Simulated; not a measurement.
# LaBr3: structure and electronic properties

Aim: for LaBr3, relax cell and atoms and see whether it has a gap, which orbitals make up the states near it and how charge is shared.

Computed with an electronic-structure code (DFT r2SCAN, scalar-relativistic, plane waves, PAW, unless a step's input says otherwise).

**Experimental background.**

A printed reference work, data compilation reports, for a bulk crystal of LaBr3: lattice constant a 7.967 Å; lattice constant c 4.51 Å.

How close the calculation comes is told below.

## Step 1: Starting point

Symmetry: P6_3/m, No. 176, hexagonal system. Conventional cell: a = 7.965 Å, b = 7.965 Å, c = 4.512 Å, α = 90.00°, β = 90.00°, γ = 120.00°. La (site symmetry -6) has 9 Br at 3.09 to 3.16 Å as nearest neighbours. Around Br (site symmetry m) lie 3 La at 3.09 to 3.16 Å.

Coordinates:

```
CELL_PARAMETERS angstrom
7.96480 0.00000 0.00000
-3.98240 6.89772 0.00000
0.00000 0.00000 4.51190
ATOMIC_POSITIONS crystal
La 0.33333 0.66667 0.25000
La 0.66667 0.33333 0.75000
Br 0.38506 0.29878 0.25000
Br 0.08628 0.38506 0.75000
Br 0.70122 0.08628 0.25000
Br 0.61494 0.70122 0.75000
Br 0.91372 0.61494 0.25000
Br 0.29878 0.91372 0.75000
```

Source of the structure: the Crystallography Open Database.

## Step 2: Probe: one point at the start

Input file input.yaml:

```yaml
crystal:
  lattice:
    - [7.9648, 0.0, 0.0]
    - [-3.9824, 6.8977191361, 0.0]
    - [0.0, 0.0, 4.5119]
  atoms:
    - { symbol: La, position: [0.3333333333, 0.6666666667, 0.25] }
    - { symbol: La, position: [0.6666666667, 0.3333333333, 0.75] }
    - { symbol: Br, position: [0.38506, 0.29878, 0.25] }
    - { symbol: Br, position: [0.08628, 0.38506, 0.75] }
    - { symbol: Br, position: [0.70122, 0.08628, 0.25] }
    - { symbol: Br, position: [0.61494, 0.70122, 0.75] }
    - { symbol: Br, position: [0.91372, 0.61494, 0.25] }
    - { symbol: Br, position: [0.29878, 0.91372, 0.75] }
basis:
  ecutwfc: 500
kpoints:
  mp_grid: { grid: [3, 3, 4] }
hamiltonian:
  xc: r2scan
scf:
  occupations: { method: gaussian, width: 0.1 }
output:
  forces: true
  stress: true
  eigenvalues: true
```

Run with:

```
> dft run input.yaml --threads 4 --pin off --max-ram 10240MiB --backend cpu --events-out ev --progress --plain --runs-dir out
```

What it wrote (excerpt; [...] marks lines left out):

```text
[...]
SCF converged after 7 iterations
Free energy (F): -29304.910169 eV
[...]
E sigma→0 (E₀):  -29304.910169 eV
Fermi energy:    6.067833 eV
[...]
--- Forces (eV/Å), atoms counted from 1 ---
  atom   1  La     0.00000000     0.00000000     0.00000000
  atom   2  La    -0.00000000     0.00000000    -0.00000000
  atom   3  Br    -0.02102506    -0.01441622    -0.00000000
  atom   4  Br     0.00197228    -0.02541635     0.00000000
  atom   5  Br     0.02299734    -0.01100013     0.00000000
  atom   6  Br     0.02102506     0.01441622     0.00000000
  atom   7  Br    -0.00197228     0.02541635    -0.00000000
  atom   8  Br    -0.02299734     0.01100013    -0.00000000
[...]
--- Stress (GPa, compression-positive) ---
        0.927629       0.000000       0.000000
       -0.000000       0.927629       0.000000
        0.000000       0.000000       0.907460
  P = ⅓ Tr σ = 0.9209 GPa (9.209 kbar)
--- Band table (eV; the first three rows and the last of 9) ---
[...]
```

It took 4.2 s on 4 threads of Arm Neoverse V2, shared host; peak memory 1.2 GiB.

Read-out: pressure 0.9 GPa, largest force 0.03 eV/Å, gap on this mesh 3.62 eV. By this gap the next run takes a mesh of 6×6×6 and a smearing of 0.02 eV.

(Part 1 of 3 ends here.)
